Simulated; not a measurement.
# ZnF2: how the settings move a relaxation, part 2 of 2

How sensitive is a relaxation of ZnF2 to its settings? A reference run comes first, then two runs with altered input.

Reference level DFT, r2SCAN, PAW with the program's default frozen-core files, scalar-relativistic; relaxation of cell and atoms. The steps go on from the part before.

### 5 A run with other settings

File input.yaml:

```yaml
crystal:
  lattice:
    - [4.7048, 0.0, 0.0]
    - [0.0, 4.7048, 0.0]
    - [0.0, 0.0, 3.1338]
  atoms:
    - { symbol: Zn, position: [0.0, 0.0, 0.0] }
    - { symbol: Zn, position: [0.5, 0.5, 0.5] }
    - { symbol: F, position: [0.3024, 0.3024, 0.0] }
    - { symbol: F, position: [0.1976, 0.8024, 0.5] }
    - { symbol: F, position: [0.6976, 0.6976, 0.0] }
    - { symbol: F, position: [0.8024, 0.1976, 0.5] }
kpoints:
  mp_grid: { grid: [4, 4, 6] }
scf:
  occupations: { method: fixed }
  eigensolver: { kind: davidson }
hamiltonian:
  xc: r2scan
  pseudopotentials: { kind: paw }
relax:
  f_tol: 0.002
  max_steps: 80
  cell: {}
output:
  forces: true
  stress: true
```

Launch:

```
> dft run input.yaml --threads 2 --pin off --max-ram 6144MiB --backend cpu --events-out ev --progress --plain --runs-dir out
```

Output:

```text
Engine: dft
Pseudopotentials: kind: paw
Pseudopotential: Zn, paw, valence charge 12, recommended cutoff 500 eV (meta_gga), Zn.paw
Pseudopotential: F, paw, valence charge 7, recommended cutoff 500 eV (meta_gga), F.paw
Functional definition: r2SCAN
  parameter k0 = 0.174
  parameter k1 = 0.065
  parameter a1 = 4.9479
  exchange = r2scan_x(k0 = k0, k1 = k1, a1 = a1)
  correlation = r2scan_c
davidson cushion auto → on  (no smearing: the cushion is to keep the highest requested band from converging to the state above it; pin scf.eigensolver.cushion to override)
Crystal: 6 atoms, lattice volume = 69.367 Å³
Basis set: ecut = 500 eV, 1779 PW (Γ), exchange–correlation on 144×144×96 points (64 copies of the dense FFT grid, shifted against one another)
Bands: 32, of which v1, the nominal top of the filled ones, is band 26 counted from 1 (25 counted from 0)
Symmetry: 16 space group operations
Space group: P42/mnm (ITA 136), of the structure as read, at distance tolerance 4.1e-5 Å
k-points: 24 of 96
Non-local potential: Zn, projectors of the file, l = 0: 2, l = 1: 2, l = 2: 3, l = 3: 1
Non-local potential: F, projectors of the file, l = 0: 2, l = 1: 2, l = 2: 1
PAW form: soft (Blöchl's): semilocal exchange-correlation on the pseudo side does not see the compensation charge
PAW frozen core: Zn, regenerated for the run's functional (the file was generated under x = pbe(κ = 0.804, μ = 0.2195149727645171), c = pbe(β = 0.06672455060314922))
PAW frozen core: F, regenerated for the run's functional (the file was generated under x = pbe(κ = 0.804, μ = 0.2195149727645171), c = pbe(β = 0.06672455060314922))
PAW one-centre angular grid: Zn, 590 points (default); XC on 261 of its mesh's 2673 points in the sphere
PAW one-centre angular grid: F, 302 points (default); XC on 160 Gauss nodes
Initial density: superposition of atomic densities (neutral atoms: chi_scale 0, normalization atom), corrected by the library's trained network
Initial wavefunctions: pseudopotential atomic-orbital guess
Functional: x = r2scan, c = r2scan; τ floored in thin density (d = 2e-4 eV/Å³)
SCF iter   1: F=—  HF=-9894.277981 eV  |F-HF|=—  |Δ(HF+E_count)|=         —  Δρ=1.64e-2  dr2=9.44e-2  dr2_τ=1.12e-1  ethr=1.77e-3  ⟨swp⟩=10.7  Hψ=3815  notcnv=0
preconditioner: auto → Resta (q_TF=auto, 2.600 Å⁻¹)  ε∞=4.4  [insulator: Δε(μ)=4.456 eV  Ē_g=17.454 eV  n_scr=18 (ndim 8)  ℏωp=32.2 eV  f_vac=0.121  ε∞_Penn≈4.4]
iter 2 solved again at ethr=1.75e-5 eV; its pass at ethr=1.82e-4 eV (dr2=9.08e-3 eV) is discarded
SCF iter   2: F=—  HF=-9894.311049 eV  |F-HF|=—  |Δ(HF+E_count)|=   3.31e-2  Δρ=4.80e-3  dr2=9.09e-3  dr2_τ=1.23e-3  ethr=1.75e-5  ⟨swp⟩=2.2  Hψ=4101  notcnv=0  defer=1
SCF iter   3: F=—  HF=-9894.309873 eV  |F-HF|=—  |Δ(HF+E_count)|=   1.18e-3  Δρ=3.62e-3  dr2=3.75e-3  dr2_τ=2.48e-4  ethr=1.75e-5  ⟨swp⟩=3.0  Hψ=1961  notcnv=0
automatic band count: iteration 3 solves 30 bands in place of 32: the levels show a gap, and the empty bands left out lie too high to hold charge; the band table lists the bands solved (type scf.n_extra_bands for more)
SCF iter   4: F=—  HF=-9894.309177 eV  |F-HF|=—  |Δ(HF+E_count)|=   6.96e-4  Δρ=5.99e-4  dr2=1.81e-4  dr2_τ=2.92e-5  ethr=7.22e-6  ⟨swp⟩=2.0  Hψ=1584  notcnv=0
SCF iter   5: F=—  HF=-9894.309228 eV  |F-HF|=—  |Δ(HF+E_count)|=   5.15e-5  Δρ=3.29e-4  dr2=2.90e-5  dr2_τ=2.80e-6  ethr=3.48e-7  ⟨swp⟩=4.0  Hψ=2708  notcnv=0
SCF iter   6: F=—  HF=-9894.309244 eV  |F-HF|=—  |Δ(HF+E_count)|=   1.63e-5  Δρ=5.52e-5  dr2=1.53e-6  dr2_τ=2.42e-7  ethr=5.57e-8  ⟨swp⟩=3.0  Hψ=2156  notcnv=0
SCF iter   7: F=—  HF=-9894.309244 eV  |F-HF|=—  |Δ(HF+E_count)|=   1.30e-7  Δρ=2.34e-5  dr2=1.70e-7  dr2_τ=8.55e-9  ethr=2.94e-9  ⟨swp⟩=3.0  Hψ=1724  notcnv=0
SCF iter   8: F=-9894.309245 eV  HF=-9894.309245 eV  |F-HF|=8.93e-9  |Δ(HF+E_count)|=   5.73e-8  Δρ=6.03e-6  dr2=1.65e-8  dr2_τ=7.97e-10  ethr=3.26e-10  ⟨swp⟩=3.4  Hψ=2141  notcnv=0
SCF 1 converged in 8 iterations: F = -9894.309245 eV  dr2 = 1.65e-8
  Residual-converged pass: ⟨swp⟩=2.8  Hψ=1570  notcnv=0  max |occ|·‖R‖ = 6.4e-6 eV (tolerance 6.7e-6 eV)  dr2=1.64e-8  dr2_τ=8.00e-10  dr2_onsite=2.54e-9  max |Δocc| = 0.0e0
relax step   1: F+E_penalty+E_count = -9894.30924450 eV  Δ(F+E_penalty+E_count) = +0.000e0 eV  max|allowed force component| = 3.450e-2 eV/Å  Δτ_max = 0.0000 Å  P = -0.444 GPa  Ω = 69.367 Å³  (8 SCF iters, dr2 threshold 1.00e-7 eV, accepted)
Crystal: 6 atoms, lattice volume = 69.245 Å³
Initial density: handed on by an earlier stage of this run
Initial wavefunctions: those handed on with the density
iter 1 solved again at ethr=6.17e-7 eV; its pass at ethr=1.00e-1 eV (dr2=3.21e-4 eV) is discarded
SCF iter   1: F=—  HF=-9894.309662 eV  |F-HF|=—  |Δ(HF+E_count)|=         —  Δρ=4.16e-4  dr2=7.24e-5  dr2_τ=7.28e-4  ethr=6.17e-7  ⟨swp⟩=5.2  Hψ=4525  notcnv=0
automatic band count: iteration 1 solves 30 bands in place of 32: the levels show a gap, and the empty bands left out lie too high to hold charge; the band table lists the bands solved (type scf.n_extra_bands for more)
preconditioner: auto → Resta (q_TF=auto, 2.601 Å⁻¹)  ε∞=5.1  [insulator: Δε(μ)=4.263 eV  Ē_g=15.886 eV  n_scr=18 (ndim 8)  ℏωp=32.2 eV  f_vac=0.123  ε∞_Penn≈5.1]
SCF iter   2: F=—  HF=-9894.309836 eV  |F-HF|=—  |Δ(HF+E_count)|=   1.75e-4  Δρ=1.81e-4  dr2=9.98e-6  dr2_τ=1.47e-6  ethr=1.39e-7  ⟨swp⟩=4.0  Hψ=2403  notcnv=0
SCF iter   3: F=—  HF=-9894.309834 eV  |F-HF|=—  |Δ(HF+E_count)|=   2.53e-6  Δρ=9.65e-5  dr2=4.85e-6  dr2_τ=3.08e-7  ethr=1.92e-8  ⟨swp⟩=3.0  Hψ=1971  notcnv=0
iter 4 solved again at ethr=7.87e-10 eV; its pass at ethr=9.33e-9 eV (dr2=4.09e-7 eV) is discarded
SCF iter   4: F=-9894.309833 eV  HF=-9894.309833 eV  |F-HF|=2.96e-8  |Δ(HF+E_count)|=   8.08e-7  Δρ=2.52e-5  dr2=4.03e-7  dr2_τ=1.88e-8  ethr=7.87e-10  ⟨swp⟩=3.9  Hψ=3644  notcnv=0
SCF 2 converged in 4 iterations: F = -9894.309833 eV  dr2 = 4.03e-7
  Residual-converged pass: ⟨swp⟩=3.0  Hψ=1964  notcnv=0  reapply=1  max |occ|·‖R‖ = 1.5e-5 eV (tolerance 1.6e-5 eV)  dr2=4.00e-7  dr2_τ=1.98e-8  dr2_onsite=1.22e-7  max |Δocc| = 0.0e0
relax step   2: F+E_penalty+E_count = -9894.30983292 eV  Δ(F+E_penalty+E_count) = -5.884e-4 eV  max|allowed force component| = 2.411e-2 eV/Å  Δτ_max = 0.0016 Å  P = -0.223 GPa  Ω = 69.245 Å³  energy of the carried Pulay correction = +1.288e-4 eV  (4 SCF iters, dr2 threshold 6.00e-7 eV, accepted)
Crystal: 6 atoms, lattice volume = 69.123 Å³
iter 1 solved again at ethr=6.53e-7 eV; its pass at ethr=1.00e-1 eV (dr2=3.39e-4 eV) is discarded
SCF iter   1: F=—  HF=-9894.309981 eV  |F-HF|=—  |Δ(HF+E_count)|=         —  Δρ=5.88e-4  dr2=1.06e-4  dr2_τ=1.98e-3  ethr=6.53e-7  ⟨swp⟩=4.8  Hψ=4531  notcnv=0
automatic band count: iteration 1 solves 30 bands in place of 32: the levels show a gap, and the empty bands left out lie too high to hold charge; the band table lists the bands solved (type scf.n_extra_bands for more)
preconditioner: auto → Resta (q_TF=auto, 2.602 Å⁻¹)  ε∞=5.1  [insulator: Δε(μ)=4.279 eV  Ē_g=15.903 eV  n_scr=18 (ndim 8)  ℏωp=32.2 eV  f_vac=0.122  ε∞_Penn≈5.1]
SCF iter   2: F=—  HF=-9894.310304 eV  |F-HF|=—  |Δ(HF+E_count)|=   3.23e-4  Δρ=2.57e-4  dr2=1.58e-5  dr2_τ=3.67e-6  ethr=2.04e-7  ⟨swp⟩=4.0  Hψ=2393  notcnv=0
SCF iter   3: F=—  HF=-9894.310302 eV  |F-HF|=—  |Δ(HF+E_count)|=   1.23e-6  Δρ=1.30e-4  dr2=7.00e-6  dr2_τ=8.00e-7  ethr=3.03e-8  ⟨swp⟩=3.0  Hψ=1933  notcnv=0
iter 4 solved again at ethr=1.26e-9 eV; its pass at ethr=1.35e-8 eV (dr2=6.54e-7 eV) is discarded
SCF iter   4: F=—  HF=-9894.310302 eV  |F-HF|=—  |Δ(HF+E_count)|=   2.69e-7  Δρ=3.11e-5  dr2=6.55e-7  dr2_τ=3.49e-8  ethr=1.26e-9  ⟨swp⟩=2.9  Hψ=3480  notcnv=0
SCF iter   5: F=-9894.310302 eV  HF=-9894.310302 eV  |F-HF|=5.44e-8  |Δ(HF+E_count)|=   1.92e-7  Δρ=1.34e-5  dr2=9.86e-8  dr2_τ=9.39e-9  ethr=1.26e-9  ⟨swp⟩=3.0  Hψ=2119  notcnv=0
SCF 3 converged in 5 iterations: F = -9894.310302 eV  dr2 = 9.86e-8
  Residual-converged pass: ⟨swp⟩=2.9  Hψ=1641  notcnv=0  max |occ|·‖R‖ = 1.4e-5 eV (tolerance 1.4e-5 eV)  dr2=9.78e-8  dr2_τ=9.54e-9  dr2_onsite=3.94e-8  max |Δocc| = 0.0e0
relax step   3: F+E_penalty+E_count = -9894.31030221 eV  Δ(F+E_penalty+E_count) = -4.693e-4 eV  max|allowed force component| = 6.361e-3 eV/Å  Δτ_max = 0.0027 Å  P = +0.036 GPa  Ω = 69.123 Å³  energy of the carried Pulay correction = +2.580e-4 eV  (5 SCF iters, dr2 threshold 4.52e-7 eV, accepted)
Crystal: 6 atoms, lattice volume = 69.168 Å³
iter 1 solved again at ethr=4.10e-7 eV; its pass at ethr=1.00e-1 eV (dr2=2.13e-4 eV) is discarded
SCF iter   1: F=—  HF=-9894.310220 eV  |F-HF|=—  |Δ(HF+E_count)|=         —  Δρ=2.78e-4  dr2=1.60e-5  dr2_τ=4.65e-4  ethr=4.10e-7  ⟨swp⟩=6.0  Hψ=4143  notcnv=0
automatic band count: iteration 1 solves 30 bands in place of 32: the levels show a gap, and the empty bands left out lie too high to hold charge; the band table lists the bands solved (type scf.n_extra_bands for more)
preconditioner: auto → Resta (q_TF=auto, 2.602 Å⁻¹)  ε∞=5.1  [insulator: Δε(μ)=4.276 eV  Ē_g=15.892 eV  n_scr=18 (ndim 8)  ℏωp=32.2 eV  f_vac=0.125  ε∞_Penn≈5.1]
SCF iter   2: F=—  HF=-9894.310324 eV  |F-HF|=—  |Δ(HF+E_count)|=   1.04e-4  Δρ=1.10e-4  dr2=1.88e-6  dr2_τ=8.40e-7  ethr=3.07e-8  ⟨swp⟩=4.3  Hψ=2453  notcnv=0
SCF iter   3: F=—  HF=-9894.310324 eV  |F-HF|=—  |Δ(HF+E_count)|=   8.36e-7  Δρ=4.43e-5  dr2=5.75e-7  dr2_τ=1.06e-7  ethr=3.61e-9  ⟨swp⟩=3.2  Hψ=2115  notcnv=0
iter 4 solved again at ethr=9.42e-11 eV; its pass at ethr=1.11e-9 eV (dr2=4.90e-8 eV) is discarded
SCF iter   4: F=—  HF=-9894.310325 eV  |F-HF|=—  |Δ(HF+E_count)|=   8.42e-8  Δρ=1.30e-5  dr2=4.95e-8  dr2_τ=9.70e-9  ethr=9.42e-11  ⟨swp⟩=2.2  Hψ=3671  notcnv=0
SCF iter   5: F=-9894.310325 eV  HF=-9894.310325 eV  |F-HF|=2.32e-9  |Δ(HF+E_count)|=   5.70e-8  Δρ=4.15e-6  dr2=6.84e-9  dr2_τ=5.46e-10  ethr=9.42e-11  ⟨swp⟩=3.0  Hψ=2151  notcnv=0
SCF 4 converged in 5 iterations: F = -9894.310325 eV  dr2 = 6.84e-9
  Residual-converged pass: ⟨swp⟩=3.0  Hψ=1646  notcnv=0  max |occ|·‖R‖ = 3.2e-6 eV (tolerance 3.3e-6 eV)  dr2=6.79e-9  dr2_τ=5.51e-10  dr2_onsite=4.92e-9  max |Δocc| = 0.0e0
relax step   4: F+E_penalty+E_count = -9894.31032458 eV  Δ(F+E_penalty+E_count) = -2.237e-5 eV  max|allowed force component| = 1.127e-3 eV/Å  Δτ_max = 0.0013 Å  P = -0.005 GPa  Ω = 69.168 Å³  energy of the carried Pulay correction = +2.098e-4 eV  (5 SCF iters, dr2 threshold 2.41e-8 eV, accepted)
Crystal: 6 atoms, lattice volume = 69.175 Å³
Basis set: ecut = 500 eV, 1763 PW (Γ), exchange–correlation on 144×144×96 points (64 copies of the dense FFT grid, shifted against one another)
iter 1 solved again at ethr=1.02e-7 eV; its pass at ethr=1.00e-1 eV (dr2=5.28e-5 eV) is discarded
SCF iter   1: F=—  HF=-9894.310317 eV  |F-HF|=—  |Δ(HF+E_count)|=         —  Δρ=6.91e-5  dr2=8.04e-7  dr2_τ=1.76e-5  ethr=1.02e-7  ⟨swp⟩=6.0  Hψ=4015  notcnv=0
automatic band count: iteration 1 solves 30 bands in place of 32: the levels show a gap, and the empty bands left out lie too high to hold charge; the band table lists the bands solved (type scf.n_extra_bands for more)
preconditioner: auto → Resta (q_TF=auto, 2.602 Å⁻¹)  ε∞=5.1  [insulator: Δε(μ)=4.278 eV  Ē_g=15.895 eV  n_scr=18 (ndim 8)  ℏωp=32.2 eV  f_vac=0.125  ε∞_Penn≈5.1]
SCF iter   2: F=—  HF=-9894.310328 eV  |F-HF|=—  |Δ(HF+E_count)|=   1.07e-5  Δρ=3.72e-5  dr2=2.25e-7  dr2_τ=2.81e-8  ethr=1.55e-9  ⟨swp⟩=4.9  Hψ=2484  notcnv=0
iter 3 solved again at ethr=4.10e-11 eV; its pass at ethr=4.33e-10 eV (dr2=2.13e-8 eV) is discarded
SCF iter   3: F=—  HF=-9894.310328 eV  |F-HF|=—  |Δ(HF+E_count)|=   9.28e-8  Δρ=7.52e-6  dr2=2.27e-8  dr2_τ=3.84e-9  ethr=4.10e-11  ⟨swp⟩=2.6  Hψ=3395  notcnv=0  defer=1
SCF iter   4: F=-9894.310328 eV  HF=-9894.310328 eV  |F-HF|=3.64e-9  |Δ(HF+E_count)|=   7.97e-9  Δρ=3.81e-6  dr2=4.10e-9  dr2_τ=5.85e-10  ethr=4.10e-11  ⟨swp⟩=4.0  Hψ=2433  notcnv=0
SCF 5 converged in 4 iterations: F = -9894.310328 eV  dr2 = 4.10e-9
  Residual-converged pass: ⟨swp⟩=2.6  Hψ=1504  notcnv=0  max |occ|·‖R‖ = 1.7e-6 eV (tolerance 1.8e-6 eV)  dr2=4.09e-9  dr2_τ=5.86e-10  dr2_onsite=8.82e-10  max |Δocc| = 0.0e0
relax step   5: F+E_penalty+E_count = -9894.31032770 eV  Δ(F+E_penalty+E_count) = -3.119e-6 eV  max|allowed force component| = 3.485e-4 eV/Å  Δτ_max = 0.0002 Å  P = -0.007 GPa  Ω = 69.175 Å³  energy of the carried Pulay correction = +2.033e-4 eV  (4 SCF iters, dr2 threshold 7.15e-9 eV, accepted)
Initial wavefunctions: pseudopotential atomic-orbital guess (no wavefunctions were taken with the density)
iter 1 solved again at ethr=3.03e-6 eV; its pass at ethr=1.00e-1 eV (dr2=1.58e-3 eV) is discarded
SCF iter   1: F=—  HF=-9894.310164 eV  |F-HF|=—  |Δ(HF+E_count)|=         —  Δρ=1.47e-5  dr2=2.00e-8  dr2_τ=4.75e-8  ethr=3.03e-6  ⟨swp⟩=7.6  Hψ=6813  notcnv=0
eigensolver tolerance schedule: the retry pair's looser diagonalisation over-reported the residual by 79027.66 of it (diagonalisation noise at an unbounded share of the residual, at the tolerance the schedule requests for it); recorded, not acted on — ethr = c·dr2/N_el stays at c = 1.0e-1
preconditioner: auto → Resta (q_TF=auto, 2.602 Å⁻¹)  ε∞=4.5  [insulator: Δε(μ)=4.278 eV  Ē_g=17.284 eV  n_scr=18 (ndim 8)  ℏωp=32.2 eV  f_vac=0.124  ε∞_Penn≈4.5]
SCF iter   2: F=—  HF=-9894.310166 eV  |F-HF|=—  |Δ(HF+E_count)|=   1.86e-6  Δρ=8.49e-6  dr2=1.13e-8  dr2_τ=5.82e-9  ethr=3.84e-11  ⟨swp⟩=6.2  Hψ=4141  notcnv=0  defer=1
SCF iter   3: F=—  HF=-9894.310166 eV  |F-HF|=—  |Δ(HF+E_count)|=   4.09e-9  Δρ=3.90e-6  dr2=1.97e-9  dr2_τ=1.60e-9  ethr=2.18e-11  ⟨swp⟩=3.2  Hψ=2042  notcnv=0
iter 4 solved again at ethr=1.00e-12 eV; its pass at ethr=3.80e-12 eV (dr2=1.55e-10 eV) is discarded
SCF iter   4: F=—  HF=-9894.310166 eV  |F-HF|=—  |Δ(HF+E_count)|=   1.98e-9  Δρ=6.44e-7  dr2=1.53e-10  dr2_τ=4.95e-11  ethr=1.00e-12  ⟨swp⟩=2.0  Hψ=3753  notcnv=0
SCF iter   5: F=-9894.310166 eV  HF=-9894.310166 eV  |F-HF|=1.46e-11  |Δ(HF+E_count)|=  1.09e-11  Δρ=3.14e-7  dr2=4.81e-11  dr2_τ=3.54e-12  ethr=1.00e-12  ⟨swp⟩=2.0  Hψ=1704  notcnv=0
SCF 6 converged in 5 iterations: F = -9894.310166 eV  dr2 = 4.81e-11
  Residual-converged pass: ⟨swp⟩=3.1  Hψ=2105  notcnv=0  max |occ|·‖R‖ = 1.5e-7 eV (tolerance 1.6e-7 eV)  dr2=4.66e-11  dr2_τ=3.78e-12  dr2_onsite=1.78e-11  max |Δocc| = 0.0e0
relax step   6: F+E_penalty+E_count = -9894.31016570 eV  Δ(F+E_penalty+E_count) = +1.620e-4 eV  max|allowed force component| = 3.417e-4 eV/Å  Δτ_max = 0.0000 Å  P = -0.006 GPa  Ω = 69.175 Å³  stress off target by 1.12e-2 GPa  SCF on the basis re-selected at this cell (its energy is not comparable with the rows above)  (5 SCF iters)
basis re-selected at this cell: Δ(F+E_penalty+E_count) = +1.620e-4 eV, ΔP = +0.001 GPa vs the last step (what re-selecting the basis moved, of the pressure what is left beyond the Pulay correction that the steps carried, after the strain that the cell walked since its last selection, with what the two solves' SCF thresholds leave and, on support functions, any second-order correction that the steps lacked; it is no measure of the basis error at this ecutwfc). This SCF's stress stands 1.12e-2 GPa from its target on what of the cell is left free (relax.cell.stress_tol is 5.00e-2 GPa) and its largest allowed force component is 3.42e-4 eV/Å (relax.f_tol is 2.00e-3 eV/Å): within both
SCF converged after 5 iterations
Free energy (F): -9894.310166 eV
Harris-Foulkes:  -9894.310166 eV  (|F-HF|=1.46e-11)
Internal energy: -9894.310166 eV  (E = F + TS)
E sigma→0 (E₀):  -9894.310166 eV
Fermi energy:    3.264444 eV
--- Per-component energies (eV) ---
  E_band       = -139.487041
  E_kinetic    = 1092.765153
  E_local      = -5779.946824  (includes V_loc(G=0)·N_el)
  E_nonlocal   = 1549.873134
  E_hartree    = 2328.118400
  E_xc         = -560.187255
  E_vxc        = -564.755322  (∫ρ·V_xc dr)
  E_paw        = -4532.542723  (= ΣΔE_a)
  E_vpaw       = -1132.569450  (= ΣTr[D̂ρ^β])
  E_aug_tail   = 0.003781  (compensation charges beyond the density's cutoff)
  E_vtau       = 38.905637  (kinetic-family band-sum trace: ∫τ·v_τ [+ j·A + Jᵃ·Aᵃ] dr)
  E_ewald      = -3991.903028
  E_core_change = -0.490804  (= ΣΔE_core)
  E_smearing   = -0.000000  (= −TS)
  E_closure    = -0.000000  (closes the sum)
  Σ components = -9894.310166   (vs F -9894.310166, Δ=0.00e0)
--- Forces (eV/Å), atoms counted from 1 ---
  atom   1  Zn    -0.00000000     0.00000000    -0.00000000
  atom   2  Zn    -0.00000000     0.00000000     0.00000000
  atom   3  F     -0.00034168    -0.00034168     0.00000000
  atom   4  F      0.00034168    -0.00034168    -0.00000000
  atom   5  F      0.00034168     0.00034168    -0.00000000
  atom   6  F     -0.00034168     0.00034168     0.00000000
  max |Σ_I F_I| component: 4.34e-19 eV/Å
--- Stress (GPa, compression-positive) ---
       -0.003375       0.000000       0.000000
        0.000000      -0.003375       0.000000
        0.000000       0.000000      -0.011198
  P = ⅓ Tr σ = -0.0060 GPa (-0.060 kbar)
--- Relaxed structure (5 steps of the walk, 5 accepted, 1 SCFs on fresh bases) ---
  F+E_penalty+E_count = -9894.31016570 eV   max|allowed force component| = 3.417e-4 eV/Å   (the final SCF, on the basis selected at the relaxed cell)
  cell:  # Å, volume = 69.1746 Å³
    - [4.703298841362996, -3.445750345533509e-34, -1.860706862979663e-33]
    - [-1.7917901796774248e-34, 4.703298841362996, -2.7566002764268073e-35]
    - [-1.2485708890654606e-33, -1.8361320239471027e-35, 3.1270962208877666]
  atoms:
    - { symbol: Zn, position: [3.072612856332555e-20, -9.634216580451328e-36, 2.9126248578330016e-36] }
    - { symbol: Zn, position: [0.5, 0.5, 0.49999999999999994] }
    - { symbol: F, position: [0.3032063814701685, 0.3032063814701685, -3.513996229650241e-35] }
    - { symbol: F, position: [0.19679361852983146, 0.8032063814701684, 0.49999999999999994] }
    - { symbol: F, position: [0.6967936185298315, 0.6967936185298315, 3.783990733520269e-35] }
    - { symbol: F, position: [0.8032063814701684, 0.19679361852983146, 0.49999999999999994] }
```

Run time: 24 s. Hardware: 2 threads of Arm Neoverse V2, shared host; peak memory 0.5 GiB.

### 6 Checking the result

The program finished normally. Convergence says nothing about whether the input makes sense.

Fixed occupations are right only where a gap separates filled from empty bands at every k-point. This system has one (4.28 eV on the mesh), so they are sound here.

The occupations need no remedy; a run with other occupations serves as a check.

Changing the k-point mesh, smearing and solver hardly moves the energy: 0.0 meV/atom.

### 7 All runs together

This closing draws on all 2 parts.

| run | ending | energy change | pressure (GPa) | gap (eV) | force (eV/Å) | cycles | time |
| --- | --- | --- | --- | --- | --- | --- | --- |
| reference | converged | 0 | 0.0 | 4.28 | 0.00 | 30 | 35 s |
| 1: mp_grid.grid [4, 4, 6], occupations.method fixed, preconditioner ldos, ecutwfc 700 eV | refused | - | - | - | - | - | 0.03 s |
| 2: mp_grid.grid [4, 4, 6], occupations.method fixed, eigensolver.kind davidson | converged | 0.0 meV/atom (σ→0) | 0.0 | 4.28 | 0.00 | 31 | 24 s |

Times don't compare one to one where runs were asked for different outputs or read a saved state (see the inputs); cycles may leave out searches for a lower state.

«mp_grid.grid [4, 4, 6], occupations.method fixed, eigensolver.kind davidson» leaves the energy as it was. 1 of the 2 altered inputs did not end normally.

These are semilocal Kohn-Sham gaps, which aren't the measured quantity. Such gaps usually fall short of the measured ones.
